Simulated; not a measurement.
# doublet C4H4O+ at 6 levels

Wanted: a comparison of 6 runs (UB3LYP/6-31G*, UBHLYP/def2-SVP, UPBE-QIDH/def2-SVP, UPBE0/def2-SVP, RPA@PBE/def2-SVP, UCCSD/def2-SVP) of doublet C4H4O+. 

The results are computed with an electronic-structure code.

40 further runs of the same task are left out: 40 set aside as unsound or not needed.

**What is known from experiment.**

Furan is a planar aromatic ring of four carbon atoms and one oxygen, with C₂ᵥ symmetry. The atoms are numbered from oxygen, so that C2 and C5 are the α carbons and C3 and C4 the β carbons.

A compiled substitution structure from microwave spectroscopy has C–O bonds of 1.362 Å, C2–C3 bonds of 1.361 Å, a C3–C4 bond of 1.431 Å and a C–O–C angle of 106.6° [6]. Substitution lengths contain residual vibrational effects and can differ from equilibrium ones by a few thousandths of an ångström. The C3–C4 bond is clearly the longest in the ring, but the 0.001 Å between C–O and C2–C3 does not settle their order at equilibrium. The electric dipole moment is given in a reference work as 0.66 D [5].

The first ionisation energy is listed in reference works as 8.88 eV [2] and 8.883 eV [3], which are the same to within rounding. A compiled O 1s binding energy from X-ray photoelectron spectroscopy is 539.4 ± 0.2 eV [4].

At the carbon K-edge, the static X-ray absorption spectrum of un-pumped furan gas, taken in transmission with an attosecond high-harmonic source, has a double peak at about 285.6 and 286.5 eV [7]. The two peaks are assigned to C 1s → π* transitions of the two inequivalent kinds of carbon [7]. They are excitation energies, to be compared with core-excited states and not with C 1s ionisation energies. Their separation is about 0.9 eV.

Positrons bind to the molecule with an energy of 52 ± 5 meV, derived from the shift of the C–H stretch resonance in the energy-resolved annihilation spectrum of the gas [1].

Sources

[1] "Positron annihilation and binding in aromatic and other ring molecules" (2023, arXiv:2312.02779)
[2] a printed reference work, on atmospheric pressure photoionization in mass spectrometry
[3] a printed reference work, on ionisation energies and formation enthalpies of molecules
[4] a printed reference work, on core-level binding energies of small gas molecules
[5] a printed reference work, on electric dipole moments of carbon-containing molecules
[6] a printed reference work, on microwave structures of aromatic five-membered ring molecules
[7] "Non-Adiabatic Electronic and Vibrational Ring-Opening Dynamics resolved with Attosecond Core-Level Spectroscopy" (2022, arXiv:2209.04330)

The runs below aren't set against these values.

## 1. The system as given

The species is C4H4O+ (9 atoms), meant as a doublet with charge +1. As SMILES of the parent species, `c1ccoc1`. Geometry: relaxed at PBE0-D4/def2-TZVP. That shape belongs to the parent species and isn't relaxed for this state.

Bond lengths: C1–C2 1.427 Å, C2–C3 1.353 Å, C3–O4 1.351 Å, C1–C5 1.353 Å, O4–C5 1.351 Å, C1–H6 1.078 Å, C2–H7 1.078 Å, C3–H8 1.077 Å, C5–H9 1.077 Å. Some angles: C1–C2–C3 106.0°, C2–C1–C5 106.0°, C2–C3–O4 110.5°, C3–O4–C5 107.0°, C1–C5–O4 110.5°, C1–C2–H7 127.6°, C3–C2–H7 126.5°, C2–C1–H6 127.6°, C5–C1–H6 126.5°, C2–C3–H8 133.4°.

## 2. A single-point energy at UB3LYP/6-31G(d) (spherical functions) (run 1)

in.yaml reads:

```yaml
crystal:
  periodic: [false, false, false]
  atoms:
    - {symbol: C, position_ang: [0.281100, 0.977400, -0.084000]}
    - {symbol: C, position_ang: [0.817600, -0.248800, -0.579600]}
    - {symbol: C, position_ang: [-0.000500, -1.224800, -0.122600]}
    - {symbol: O, position_ang: [-1.001000, -0.697400, 0.616400]}
    - {symbol: C, position_ang: [-0.817300, 0.641100, 0.630900]}
    - {symbol: H, position_ang: [0.663600, 1.973100, -0.240900]}
    - {symbol: H, position_ang: [1.694300, -0.382300, -1.192800]}
    - {symbol: H, position_ang: [-0.006600, -2.296600, -0.230700]}
    - {symbol: H, position_ang: [-1.542600, 1.212000, 1.186300]}
basis:
  gaussian: {orbitals: 6-31G_st_-spherical.json}
total_charge: 1
magnetization: {spin_polarized: true, initial_magnetization: 1}
hamiltonian: {xc: {name: B3LYP}}
accuracy: high
output: {orbitals: {seedname: orbitals}}
```

The basis set 6-31G* is read from a file made from the Basis Set Exchange's data (not shown).

Run with:

```bash
dft run in.yaml --threads 1 --pin off --max-ram 3480MiB --events-out events.jsonl --progress --plain --runs-dir runs
```

Standard output:

```text
Warning: RAYON_NUM_THREADS=1 ignored (pool sized by the plan → 1); use --threads N
Functional definition: B3LYP
  name "B3LYP"
  parameter a0 = 0.2
  parameter ax = 0.72
  parameter ac = 0.81
  exchange = (1 - a0 - ax)*slater_x + ax*b88_x + a0*exact_x
  correlation = (1 - ac)*vwn_rpa_c + ac*lyp_c
1909 factors; integrals over basis functions are off by at most 2.8e-9 eV
mean field evaluation 1: about -6242.6693 eV, gradient 4.1e1 eV
mean field evaluation 2: about -6240.5373 eV, gradient 5.0e1 eV
mean field evaluation 4: about -6250.0984 eV, gradient 2.6e0 eV
mean field evaluation 8: about -6250.3629 eV, gradient 1.9e-1 eV
mean field evaluation 16: about -6250.3632 eV, gradient 1.2e-4 eV
mean field -6250.36322208 eV, -229.6966117630 hartree, gradient 3.5e-8 eV, S^2 0.759361; 0 other end points of the search recorded, 0 dependent functions left out
reference -6250.36325375 eV, -229.6966129268 hartree; 18, 17 occupied and 60, 61 virtual orbitals, 1909 factors
Total energy: -6250.36325375 eV, -229.6966129268 hartree
```

Run time: 11 s. Hardware: 1 thread of Arm Neoverse V2, shared host; peak memory 0.34 GiB.

## 3. The energy at UBHLYP/def2-SVP (run 2)

job.yaml reads:

```yaml
crystal:
  periodic: [false, false, false]
  atoms:
    - {symbol: C, position_ang: [0.281100, 0.977400, -0.084000]}
    - {symbol: C, position_ang: [0.817600, -0.248800, -0.579600]}
    - {symbol: C, position_ang: [-0.000500, -1.224800, -0.122600]}
    - {symbol: O, position_ang: [-1.001000, -0.697400, 0.616400]}
    - {symbol: C, position_ang: [-0.817300, 0.641100, 0.630900]}
    - {symbol: H, position_ang: [0.663600, 1.973100, -0.240900]}
    - {symbol: H, position_ang: [1.694300, -0.382300, -1.192800]}
    - {symbol: H, position_ang: [-0.006600, -2.296600, -0.230700]}
    - {symbol: H, position_ang: [-1.542600, 1.212000, 1.186300]}
basis:
  gaussian: {orbitals: def2-SVP}
total_charge: 1
magnetization: {spin_polarized: true, initial_magnetization: 1}
hamiltonian: {xc: {name: BHLYP}}
accuracy: high
output: {orbitals: {seedname: orbitals}}
```

Run with:

```bash
dft run job.yaml --threads 1 --pin off --max-ram 3480MiB --events-out events.jsonl --progress --plain --runs-dir runs
```

Standard output:

```text
Warning: RAYON_NUM_THREADS=1 ignored (pool sized by the plan → 1); use --threads N
Functional definition: BHLYP
  name "BHLYP"
  parameter a = 0.5
  exchange = (1 - a)*b88_x + a*exact_x
  correlation = lyp_c
2169 factors; integrals over basis functions are off by at most 3.3e-9 eV
mean field evaluation 1: about -6237.1130 eV, gradient 3.3e1 eV
mean field evaluation 2: about -6239.0454 eV, gradient 2.9e1 eV
mean field evaluation 4: about -6242.1494 eV, gradient 1.8e0 eV
mean field evaluation 8: about -6242.1663 eV, gradient 2.0e-1 eV
mean field evaluation 16: about -6242.1670 eV, gradient 1.6e-4 eV
mean field evaluation 32: about -6241.8366 eV, gradient 2.0e0 eV
mean field -6242.16704964 eV, -229.3954079815 hartree, gradient 3.7e-8 eV, S^2 0.768876; 2 other end points of the search recorded, 0 dependent functions left out
reference -6242.16707434 eV, -229.3954088890 hartree; 18, 17 occupied and 72, 73 virtual orbitals, 2169 factors
Total energy: -6242.16707434 eV, -229.3954088890 hartree
```

Run time: 14 s. Hardware: 1 thread of Arm Neoverse V2, shared host; peak memory 0.41 GiB.

Runs 3 to 4 aren't shown in full; the table further down has their settings and results.

## 4. The energy at RPA@PBE/def2-SVP (run 5)

input.yaml reads:

```yaml
crystal:
  periodic: [false, false, false]
  atoms:
    - {symbol: C, position_ang: [0.281100, 0.977400, -0.084000]}
    - {symbol: C, position_ang: [0.817600, -0.248800, -0.579600]}
    - {symbol: C, position_ang: [-0.000500, -1.224800, -0.122600]}
    - {symbol: O, position_ang: [-1.001000, -0.697400, 0.616400]}
    - {symbol: C, position_ang: [-0.817300, 0.641100, 0.630900]}
    - {symbol: H, position_ang: [0.663600, 1.973100, -0.240900]}
    - {symbol: H, position_ang: [1.694300, -0.382300, -1.192800]}
    - {symbol: H, position_ang: [-0.006600, -2.296600, -0.230700]}
    - {symbol: H, position_ang: [-1.542600, 1.212000, 1.186300]}
basis:
  gaussian: {orbitals: def2-SVP}
total_charge: 1
accuracy: high
hamiltonian: {xc: {name: PBE}}
magnetization: {spin_polarized: true, initial_magnetization: 1}
correlation: {method: rpa, frozen_orbitals: {C: 1, H: 0, O: 1}}
```

Run with:

```bash
dft run input.yaml --threads 1 --pin off --max-ram 3480MiB --events-out events.jsonl --progress --plain --runs-dir runs
```

Standard output (excerpt; [...] marks lines left out):

```text
Warning: RAYON_NUM_THREADS=1 ignored (pool sized by the plan → 1); use --threads N
Functional definition: PBE
  name "PBE"
[...]
2169 factors; integrals over basis functions are off by at most 3.3e-9 eV
[...]
mean field -6238.22490887 eV, -229.2505369803 hartree, gradient 4.2e-8 eV, S^2 0.755861; 2 other end points of the search recorded, 0 dependent functions left out
5 core orbitals not correlated: weight in the atoms' cores, before any rotation towards them, 1.000 or more for the frozen orbitals, at most 0.000 for the correlated occupied ones
reference -6207.72206317 eV, -228.1295780764 hartree; 13, 12 occupied and 72, 73 virtual orbitals, 2169 factors
Total energy: -6236.26897847 eV, -229.1786578640 hartree
```

Wall time 17 s (1 thread of Arm Neoverse V2, shared host); peak memory 0.46 GiB.

## 5. A single-point energy at UCCSD/def2-SVP (run 6)

job.yaml: that of step 3 with these lines changed.

```diff
@@ -13,7 +13,13 @@
 basis:
-  gaussian: {orbitals: def2-SVP}
+  gaussian:
+    orbitals: def2-SVP
 total_charge: 1
-magnetization: {spin_polarized: true, initial_magnetization: 1}
-hamiltonian: {xc: {name: BHLYP}}
+magnetization:
+  spin_polarized: true
+  initial_magnetization: 1
+correlation:
+  method: ccsd
+  frozen_orbitals: {C: 1, H: 0, O: 1}
 accuracy: high
-output: {orbitals: {seedname: orbitals}}
+scf:
+  omitted_lower_state_checks: [cluster_reference, increment]
```

Run with:

```bash
dft run job.yaml --threads 1 --pin off --max-ram 3480MiB --events-out events.jsonl --progress --plain --runs-dir runs
```

Standard output (excerpt; [...] marks lines left out):

```text
Warning: RAYON_NUM_THREADS=1 ignored (pool sized by the plan → 1); use --threads N
Functional definition: HF
  name "HF"
[...]
2169 factors; integrals over basis functions are off by at most 3.3e-9 eV
[...]
mean field -6208.87703940 eV, -228.1720226700 hartree, gradient 1.8e-8 eV, S^2 0.803889; 2 other end points of the search recorded, 0 dependent functions left out
5 core orbitals not correlated: weight in the atoms' cores, before any rotation towards them, 1.000 or more for the frozen orbitals, at most 0.000 for the correlated occupied ones
reference -6208.87703940 eV, -228.1720226700 hartree; 13, 12 occupied and 72, 73 virtual orbitals, 2169 factors
second order -17.77357839 eV of doubles, -0.00000000 eV of singles
cycle   1  -18.13839131 eV  change   -3.6e-1 eV  update   1.1e-1
[...]
cycle  26  -18.79488254 eV  change   3.1e-10 eV  update   2.3e-9
Total energy: -6227.67192194 eV, -228.8627218637 hartree
Checks for a lower state left out: cluster_reference, increment
```

Run time: 77 s. Hardware: 1 thread of Arm Neoverse V2, shared host; peak memory 1.2 GiB.

## 6. All runs side by side

```
run                                level  frozen core orbitals  energy (Eh)  HOMO energy (eV)  LUMO energy (eV)   ⟨S²⟩  wall time
  1  UB3LYP/6-31G* (spherical functions)                     –  -229.696613            -14.23            -11.26  0.759       11 s
  2                      UBHLYP/def2-SVP                     –  -229.395409            -15.70            -10.00  0.769       14 s
  3                   UPBE-QIDH/def2-SVP                     5  -229.160999            -16.53             -8.87  0.782       14 s
  4                       UPBE0/def2-SVP                     –  -229.263786            -14.78            -11.22  0.762       14 s
  5                     RPA@PBE/def2-SVP                     5  -229.178658                 –                 –  0.756       17 s
  6                       UCCSD/def2-SVP                     5  -228.862722                 –                 –  0.804       77 s
```

## 7. Outcome

| quantity | value |
| --- | --- |
| run 6: total energy | -228.86272 Eh |
| run 6: correlation energy (5 core orbitals frozen) | -690.7 mEh |
| run 6: ⟨S²⟩ of the reference determinant | 0.804 |
| run 6: T1 diagnostic | 0.020 |

Totals of different functionals can't be ranked against each other. All runs together took 2.4 min, the longest 77 s.
